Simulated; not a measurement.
# AlN: slide and opening across a plane, part 2 of 2

Aim: map the energy of AlN (P6_3mc, No. 186; 8 atoms in the cell) over two coordinates, and find its wells, ridges and stiffness.

DFT PBEsol, scalar-relativistic, plane waves, PAW. The steps go on from the part before.

### Step 9. Point (0.167, 3.2 Å)

input.yaml

```yaml
crystal:
  lattice:
    - [-3.1137929129, 0.0, 0.0]
    - [-1.5568964565, -2.6966237647, 0.0]
    - [-0.2594827427, -0.4494372941, 13.1671109118]
  atoms:
    - { symbol: Al, position: [0.3333333333, 0.2192198906, 0.6846806562] }
    - { symbol: Al, position: [0.3333333333, 0.2823007427, 0.3061955436] }
    - { symbol: Al, position: [0.6666666667, 0.6471745021, 0.1169529873] }
    - { symbol: Al, position: [0.6666666667, 0.58409365, 0.4954380999] }
    - { symbol: "N", position: [0.3333333333, 0.3212850718, 0.072289569] }
    - { symbol: "N", position: [0.3333333333, 0.2582042197, 0.4507746816] }
    - { symbol: "N", position: [0.6666666667, 0.6230779791, 0.2615321253] }
    - { symbol: "N", position: [0.6666666667, 0.559997127, 0.6400172378] }
basis:
  ecutwfc: 520.0
kpoints:
  mp_grid: { grid: [8, 8, 3] }
hamiltonian:
  xc: pbesol
scf:
  occupations: { method: gaussian, width: 0.05 }
output:
  forces: true
  stress: true
  eigenvalues: true
  write_density: true
  write_potential: true
  elf: true
  volumetric_format: npy
```

Run with:

```sh
dft run input.yaml --threads 2 --pin off --max-ram 4096MiB --backend cpu --events-out ev --progress --plain --runs-dir out
```

Output, shortened:

```text
[...]
SCF converged after 16 iterations
Free energy (F): -3619.905115 eV
[...]
E sigma→0 (E₀):  -3619.900410 eV
Entropy (-TS):   -0.009410 eV (-1.176 meV/atom)
Fermi energy:    5.279937 eV
[...]
--- Forces (eV/Å), atoms counted from 1 ---
  atom   1  Al    -0.00080259    -0.00163619    -0.31605906
  atom   2  Al     0.00001686     0.00003653    -1.32191318
  atom   3  Al    -0.00011123    -0.00014073    -2.05055426
  atom   4  Al    -0.00006955    -0.00003191    -1.39812694
  atom   5  N      0.00117138     0.00159445     1.52626407
  atom   6  N     -0.00000066     0.00009184     1.21472302
  atom   7  N      0.00009020     0.00020475     1.35474275
  atom   8  N     -0.00029480    -0.00011879     0.99089148
[...]
--- Stress (GPa, compression-positive) ---
       -1.735601      -0.000699       0.009684
       -0.000699      -1.742904       0.013375
        0.009684       0.013379      -0.235708
  P = ⅓ Tr σ = -1.2381 GPa (-12.381 kbar)
--- Band table (eV; the first three rows and the last of 98) ---
  k-point 0: bands = ["-12.2441", "-10.9417", "-9.7318", "-7.8055", "-2.5914", "-0.4779", "1.5517", "1.5518", "1.6318", "2.6763", "2.6763", "3.7977", "3.7978", "4.4046", "4.6435", "5.3959", "5.3959", "8.4097", "9.1639", "10.2414", "11.5667", "12.5101", "13.5266", "13.5268"]
[...]
```

Run time: 17 s. Hardware: 2 threads of Intel Xeon 6975P-C (Granite Rapids), shared host; peak memory 0.62 GiB.

Density in a lattice plane of the grid's cell (edges 3.11 and 13.18 Å, at 0.333 of the third edge), which holds Al and N.

Ten even steps from ' ' (0.00 e/Å³) to '@' (3.41 e/Å³):
```
            
            
            
            
            
            
      ......
            
            
..----..    
::@@@@::    
  ----..    
            
        ....
        ....
            
            
..==##--..  
  ==%%==    
            
```
Columns run along the first of these edges and rows up along the second, over one cell in 6 and 20 even steps from the bottom left corner. Atoms in the plane (fractional): Al at (0.22, 0.68), Al at (0.28, 0.31), N at (0.32, 0.07), N at (0.26, 0.45).

ELF in the same plane.

Ten even steps from '0' (0.01) to '9' (0.86):
```
023200
000000
333111
798534
576423
200566
601788
311466
122121
899833
943943
699721
122122
700388
710478
211134
355521
895972
795971
378730
```
Columns run along the first of these edges and rows up along the second, over one cell in 6 and 20 even steps from the bottom left corner. Atoms in the plane (fractional): Al at (0.22, 0.68), Al at (0.28, 0.31), N at (0.32, 0.07), N at (0.26, 0.45).

Both are smooth fields of the valence electrons: close to the nuclei they are not physical.

Outside the cores ELF peaks at 0.89 on the N–Al line, 0.8 Å from N; 0.82 beside Al, off the lines to its neighbours, 1.4 Å from Al.

Energy on the map's scale: 7534 mJ/m².

### Step 10. Grid point (0.333, 0.7 Å)

input.yaml

```yaml
crystal:
  lattice:
    - [-3.1137929129, 0.0, 0.0]
    - [-1.5568964565, -2.6966237647, 0.0]
    - [-0.5189654855, -0.8988745882, 10.6671109118]
  atoms:
    - { symbol: Al, position: [0.3333333333, 0.0516179993, 0.845146002] }
    - { symbol: Al, position: [0.3333333333, 0.2073476215, 0.3779571354] }
    - { symbol: Al, position: [0.6666666667, 0.6185457659, 0.1443627022] }
    - { symbol: Al, position: [0.6666666667, 0.4628161438, 0.6115515687] }
    - { symbol: "N", position: [0.3333333333, 0.303589423, 0.0892317311] }
    - { symbol: "N", position: [0.3333333333, 0.1478598008, 0.5564205976] }
    - { symbol: "N", position: [0.6666666667, 0.5590579452, 0.3228261643] }
    - { symbol: "N", position: [0.6666666667, 0.403328323, 0.7900150309] }
basis:
  ecutwfc: 520.0
kpoints:
  mp_grid: { grid: [8, 8, 3] }
hamiltonian:
  xc: pbesol
scf:
  occupations: { method: gaussian, width: 0.05 }
output:
  forces: true
  stress: true
  eigenvalues: true
```

Run with:

```sh
dft run input.yaml --threads 2 --pin off --max-ram 4096MiB --backend cpu --events-out ev --progress --plain --runs-dir out
```

Output, shortened:

```text
[...]
SCF converged after 7 iterations
Free energy (F): -3622.058554 eV
[...]
E sigma→0 (E₀):  -3622.058554 eV
Fermi energy:    8.161389 eV
[...]
--- Forces (eV/Å), atoms counted from 1 ---
  atom   1  Al    -0.18569019    -0.45210541     1.25276952
  atom   2  Al     0.00450949     0.00803966    -0.87060227
  atom   3  Al    -0.05937164     0.03753808    -1.40511480
  atom   4  Al    -0.02583293    -0.00185462    -0.86662876
  atom   5  N      0.39753007     0.37158108    -0.62337928
  atom   6  N     -0.00586331     0.00550150     0.81806410
  atom   7  N      0.03022489     0.01783806     0.89966899
  atom   8  N     -0.15550956     0.01345688     0.79522403
[...]
--- Stress (GPa, compression-positive) ---
       -1.513256      -0.896038       2.184267
       -0.896032      -3.622586       2.109159
        2.184266       2.109159      -8.096575
  P = ⅓ Tr σ = -4.4108 GPa (-44.108 kbar)
--- Band table (eV; the first three rows and the last of 98) ---
  k-point 0: bands = ["-9.3312", "-8.3240", "-7.4363", "-5.9331", "0.1366", "2.3796", "3.4884", "4.5274", "4.5494", "5.3062", "5.3080", "6.0703", "6.0752", "6.3860", "7.2529", "7.2983", "9.0231", "11.8311", "12.1877", "13.0299", "14.5552", "16.1851", "16.4804"]
[...]
```

Run time: 6.2 s. Hardware: 2 threads of Intel Xeon 6975P-C (Granite Rapids), shared host; peak memory 0.53 GiB.

Energy on the map's scale: 3425 mJ/m².

### Step 11. Grid point (0.167, 0.0 Å)

input.yaml

```yaml
crystal:
  lattice:
    - [-3.1137929129, 0.0, 0.0]
    - [-1.5568964565, -2.6966237647, 0.0]
    - [-0.2594827427, -0.4494372941, 9.9671109118]
  atoms:
    - { symbol: Al, position: [0.3333333333, 0.1825830939, 0.9045014367] }
    - { symbol: Al, position: [0.3333333333, 0.2659164272, 0.4045014367] }
    - { symbol: Al, position: [0.6666666667, 0.6409164272, 0.1545014367] }
    - { symbol: Al, position: [0.6666666667, 0.5575830939, 0.6545014367] }
    - { symbol: "N", position: [0.3333333333, 0.3174169061, 0.0954985633] }
    - { symbol: "N", position: [0.3333333333, 0.2340835728, 0.5954985633] }
    - { symbol: "N", position: [0.6666666667, 0.6090835728, 0.3454985633] }
    - { symbol: "N", position: [0.6666666667, 0.5257502394, 0.8454985633] }
basis:
  ecutwfc: 520.0
kpoints:
  mp_grid: { grid: [8, 8, 3] }
hamiltonian:
  xc: pbesol
scf:
  occupations: { method: gaussian, width: 0.05 }
output:
  forces: true
  stress: true
  eigenvalues: true
```

Run with:

```sh
dft run input.yaml --threads 2 --pin off --max-ram 4096MiB --backend cpu --events-out ev --progress --plain --runs-dir out
```

Output, shortened:

```text
[...]
SCF converged after 6 iterations
Free energy (F): -3623.551580 eV
[...]
E sigma→0 (E₀):  -3623.551580 eV
Fermi energy:    9.141687 eV
[...]
--- Forces (eV/Å), atoms counted from 1 ---
  atom   1  Al    -0.32039691    -0.83327036     0.18712212
  atom   2  Al     0.00683465     0.01158753    -0.03173278
  atom   3  Al    -0.01183496     0.22984929     0.31325371
  atom   4  Al    -0.03476247    -0.02631825    -0.04533877
  atom   5  N      0.57170533     0.69650948    -0.34678898
  atom   6  N     -0.00555627     0.00257379     0.01845152
  atom   7  N      0.02612243     0.01902105     0.02757287
  atom   8  N     -0.23210232    -0.09994393    -0.12256734
[...]
--- Stress (GPa, compression-positive) ---
        0.174179      -0.524821       2.780014
       -0.524824      -2.086481       4.083498
        2.780018       4.083490       0.541195
  P = ⅓ Tr σ = -0.4570 GPa (-4.570 kbar)
--- Band table (eV; the first three rows and the last of 98) ---
  k-point 0: bands = ["-8.0945", "-7.2039", "-7.1850", "-5.9069", "1.0212", "3.6821", "3.7687", "6.1529", "6.2335", "6.3480", "6.4739", "6.5248", "6.5769", "6.7557", "6.8584", "7.2521", "11.0313", "13.1832", "13.4013", "13.6042", "17.0287", "17.2567", "17.3798"]
[...]
```

Wall time 5.4 s (2 threads of Intel Xeon 6975P-C (Granite Rapids), shared host); peak memory 0.53 GiB.

On the map this point reads 576 mJ/m².

### Step 12. Point (0.167, 2.0 Å)

input.yaml

```yaml
crystal:
  lattice:
    - [-3.1137929129, 0.0, 0.0]
    - [-1.5568964565, -2.6966237647, 0.0]
    - [-0.2594827427, -0.4494372941, 11.9671109118]
  atoms:
    - { symbol: Al, position: [0.3333333333, 0.2077771847, 0.7533368919] }
    - { symbol: Al, position: [0.3333333333, 0.2771834584, 0.3368992494] }
    - { symbol: Al, position: [0.6666666667, 0.6452199286, 0.1286804281] }
    - { symbol: Al, position: [0.6666666667, 0.5758136549, 0.5451180707] }
    - { symbol: "N", position: [0.3333333333, 0.3200769345, 0.0795383931] }
    - { symbol: "N", position: [0.3333333333, 0.2506706607, 0.4959760357] }
    - { symbol: "N", position: [0.6666666667, 0.6187071309, 0.2877572144] }
    - { symbol: "N", position: [0.6666666667, 0.5493008572, 0.7041948569] }
basis:
  ecutwfc: 520.0
kpoints:
  mp_grid: { grid: [8, 8, 3] }
hamiltonian:
  xc: pbesol
scf:
  occupations: { method: gaussian, width: 0.05 }
output:
  forces: true
  stress: true
  eigenvalues: true
```

Run with:

```sh
dft run input.yaml --threads 2 --pin off --max-ram 4096MiB --backend cpu --events-out ev --progress --plain --runs-dir out
```

Output, shortened:

```text
Warning: RAYON_NUM_THREADS=2 ignored (pool sized by the plan → 2); use --threads N
[...]
[... 4 set-up lines as earlier in the session ...]
[...]
Crystal: 8 atoms, lattice volume = 100.485 Å³
Basis set: ecut = 520 eV, 2691 PW (Γ), exchange–correlation on 48×48×180 points (8 copies of the dense FFT grid, shifted against one another)
Bands: 24, of which v1, the nominal top of the filled ones, is band 16 counted from 1 (15 counted from 0)
[... 1 set-up line as earlier in the session ...]
Space group: P1 (ITA 1), of the structure as read, at distance tolerance 4.6e-5 Å
k-points: 98 of 192 (time reversal used)
[...]
Fermi energy:    6.561960 eV
[...]
--- Forces (eV/Å), atoms counted from 1 ---
  atom   1  Al    -0.02435541    -0.04795917     0.13748488
  atom   2  Al     0.00068917     0.00126130    -1.45954334
  atom   3  Al    -0.00375462    -0.00473564    -2.36253024
  atom   4  Al    -0.00178053    -0.00109714    -1.39320509
  atom   5  N      0.03477770     0.05003682     1.07394192
  atom   6  N      0.00010756     0.00114139     1.27943448
  atom   7  N      0.00336335     0.00474231     1.50910848
  atom   8  N     -0.00904249    -0.00339237     1.21537870
[...]
--- Stress (GPa, compression-positive) ---
       -1.047661      -0.008879       0.251504
       -0.008878      -1.247311       0.338463
        0.251504       0.338469      -4.878925
  P = ⅓ Tr σ = -2.3913 GPa (-23.913 kbar)
--- Band table (eV; the first three rows and the last of 98) ---
  k-point 0: bands = ["-11.3127", "-9.9794", "-8.7077", "-6.5811", "-1.6172", "0.5793", "2.4687", "2.4720", "2.5821", "3.6302", "3.6302", "4.8155", "4.8164", "5.4517", "6.0123", "6.6561", "6.6565", "9.6567", "10.1930", "11.3803", "13.1193"]
[...]
```

It took 9.2 s on 2 threads of Intel Xeon 6975P-C (Granite Rapids), shared host; peak memory 0.58 GiB.

On the map this point reads 6697 mJ/m².

### Step 13. The run at (0.500, 2.0 Å)

input.yaml

```yaml
crystal:
  lattice:
    - [-3.1137929129, 0.0, 0.0]
    - [-1.5568964565, -2.6966237647, 0.0]
    - [-0.7784482282, -1.3483118823, 11.9671109118]
  atoms:
    - { symbol: Al, position: [0.3333333333, -0.0433351126, 0.7533368919] }
    - { symbol: Al, position: [0.3333333333, 0.1648837086, 0.3368992494] }
    - { symbol: Al, position: [0.6666666667, 0.6023264526, 0.1286804281] }
    - { symbol: Al, position: [0.6666666667, 0.3941076313, 0.5451180707] }
    - { symbol: "N", position: [0.3333333333, 0.2935641368, 0.0795383931] }
    - { symbol: "N", position: [0.3333333333, 0.0853453155, 0.4959760357] }
    - { symbol: "N", position: [0.6666666667, 0.5227880595, 0.2877572144] }
    - { symbol: "N", position: [0.6666666667, 0.3145692382, 0.7041948569] }
basis:
  ecutwfc: 520.0
kpoints:
  mp_grid: { grid: [8, 8, 3] }
hamiltonian:
  xc: pbesol
scf:
  occupations: { method: gaussian, width: 0.05 }
output:
  forces: true
  stress: true
  eigenvalues: true
```

Run with:

```sh
dft run input.yaml --threads 2 --pin off --max-ram 4096MiB --backend cpu --events-out ev --progress --plain --runs-dir out
```

Output, shortened:

```text
[...]
SCF converged after 12 iterations
Free energy (F): -3620.287816 eV
[...]
E sigma→0 (E₀):  -3620.286072 eV
Entropy (-TS):   -0.003490 eV (-0.436 meV/atom)
Fermi energy:    6.569842 eV
[...]
--- Forces (eV/Å), atoms counted from 1 ---
  atom   1  Al     0.01080483    -0.00643058     0.04078158
  atom   2  Al    -0.00038532     0.00011347    -1.47688586
  atom   3  Al    -0.00308678     0.00156422    -2.31776818
  atom   4  Al    -0.00402070     0.00222999    -1.41918680
  atom   5  N      0.02103197    -0.01214681     1.14700951
  atom   6  N     -0.00211400     0.00134917     1.29673402
  atom   7  N      0.00220297    -0.00106697     1.52433556
  atom   8  N     -0.02442889     0.01438355     1.20501448
[...]
--- Stress (GPa, compression-positive) ---
       -1.321969      -0.217486       0.202302
       -0.217486      -1.572899      -0.114058
        0.202302      -0.114052      -4.026815
  P = ⅓ Tr σ = -2.3072 GPa (-23.072 kbar)
--- Band table (eV; the first three rows and the last of 98) ---
  k-point 0: bands = ["-11.3131", "-9.9663", "-8.6845", "-6.5667", "-1.6177", "0.5889", "2.4665", "2.4692", "2.5954", "3.6430", "3.6433", "4.8423", "4.8424", "5.4544", "6.0002", "6.6685", "6.6699", "9.6524", "10.1975", "11.3975", "13.1292", "14.2953", "14.4927", "14.4966"]
[...]
```

It took 11 s on 2 threads of Intel Xeon 6975P-C (Granite Rapids), shared host; peak memory 0.57 GiB.

That is 6804 mJ/m² from the zero.

### Step 14. All points together

49 points were computed, 35 more follow by symmetry. Energies in mJ/m², from the perfect crystal:

```tsv
opening across the cut (Å) ↓, slide along 0 a1 + a2 (3.114 Å) →	0/12	1/12	2/12	3/12	4/12	5/12	6/12	7/12	8/12	9/12	10/12	11/12
3.2	7533	7533	7534	7535	7536	7537	7537	7537	7536	7535	7534	7533
2.0	6664	6673	6697	6732	6767	6794	6804	6794	6767	6732	6697	6673
1.2	4612	4647	4744	4881	5025	5136	5178	5136	5025	4881	4744	4647
0.7	2562	2635	2838	3125	3425	3654	3740	3654	3425	3125	2838	2635
0.3	756	880	1226	1719	2238	2635	2785	2635	2238	1719	1226	880
0.0	0	147	576	1225	1944	2514	2732	2514	1944	1225	576	147
−0.3	1916	1902	2004	2441	3174	3877	4168	3877	3174	2441	2004	1902
```

The largest force on an atom (eV/Å) at each point:

| opening across the cut (Å) ↓, slide along 0 a1 + a2 (3.114 Å) → | 0/12 | 1/12 | 2/12 | 3/12 | 4/12 | 5/12 | 6/12 | 7/12 | 8/12 | 9/12 | 10/12 | 11/12 |
| --- | --- | --- | --- | --- | --- | --- | --- | --- | --- | --- | --- | --- |
| 3.2 | 2.1 | 2.1 | 2.1 | 2.0 | 2.0 | 2.0 | 2.0 | 2.0 | 2.0 | 2.0 | 2.1 | 2.1 |
| 2.0 | 2.4 | 2.4 | 2.4 | 2.4 | 2.3 | 2.3 | 2.3 | 2.3 | 2.3 | 2.4 | 2.4 | 2.4 |
| 1.2 | 2.3 | 2.2 | 2.2 | 2.2 | 2.2 | 2.2 | 2.2 | 2.2 | 2.2 | 2.2 | 2.2 | 2.2 |
| 0.7 | 1.8 | 1.8 | 1.7 | 1.5 | 1.4 | 1.4 | 1.4 | 1.4 | 1.4 | 1.5 | 1.7 | 1.8 |
| 0.3 | 1.8 | 1.8 | 1.8 | 1.7 | 1.4 | 1.1 | 0.9 | 1.1 | 1.4 | 1.7 | 1.8 | 1.8 |
| 0.0 | 0.0 | 0.5 | 1.0 | 1.3 | 1.3 | 1.3 | 1.3 | 1.3 | 1.3 | 1.3 | 1.0 | 0.5 |
| −0.3 | 8.2 | 7.3 | 5.5 | 3.9 | 3.2 | 3.5 | 3.7 | 3.5 | 3.2 | 3.9 | 5.5 | 7.3 |

Energy (mJ/m²) at eleven even steps along the easiest path on the interpolated surface, from (0.000, 0.0 Å): 2, 209, 783, 1602, 2318, 2638, 2390, 1713, 889, 271, 2.

### Step 15. Results

The summary covers parts 1 to 2. Changes of volume or cell count from the first structure of part 1.

| quantity | value |
| --- | --- |
| relaxed cell | a = 3.114 Å, b = 3.114 Å, c = 4.984 Å, α = 90.00°, β = 90.00°, γ = 120.00° |
| space group (0.01 Å) | P6_3mc (No. 186) |
| volume | 10.46 Å³/atom |
| lowest point | (0.000, 0.0 Å), 0 mJ/m² |
| highest computed point | (0.500, 3.2 Å), 7537 mJ/m² above the lowest |
| largest force on an atom (eV/Å) | 0.0 at (0.000, 0.0 Å) to 8.2 at (0.000, −0.3 Å); 0.0 at the lowest point |
| time for all points | 5.9 min on 2 threads, shared host |

What this shows: The volume hardly moved (+0.3 %). Measured lattice constant a of AlN: 3.11197 Å (a printed reference work, monograph). This calculation gives 3.114 Å (+0.1 %). A measured lattice constant c of AlN is 4.9808 Å (quoted in “Self-assembly of well-separated AlN nanowires directly on sputtered metallic TiN films”, 2019, arxiv:1910.07391); the calculated 4.984 Å misses it by +0.1 %. That is the cell relaxed with PBEsol, without thermal expansion or zero-point motion. The lowest computed point is at (0.000, 0.0 Å), which is the perfect crystal itself. The grid shows no other well, apart from its symmetry copies. The highest computed point, (0.500, 3.2 Å), lies 7537 mJ/m² above the lowest. On the interpolated surface the easiest way out of the lowest well to its copy in the next cell or period passes a barrier of about 2600 mJ/m². Round the minimum the two coordinates are nearly uncoupled. At the widest opening, 3.2 Å, the energy is 7535 mJ/m² on average and varies by 4.5 mJ/m² with the slide; as the faces part it tends to the unrelaxed work of separation. The gap closes in part of the range. Spin polarisation is off in the runs that give these values; a magnetic solution could lie lower.

These are semilocal Kohn-Sham gaps, which aren't the measured quantity. Such gaps usually fall short of the measured ones.
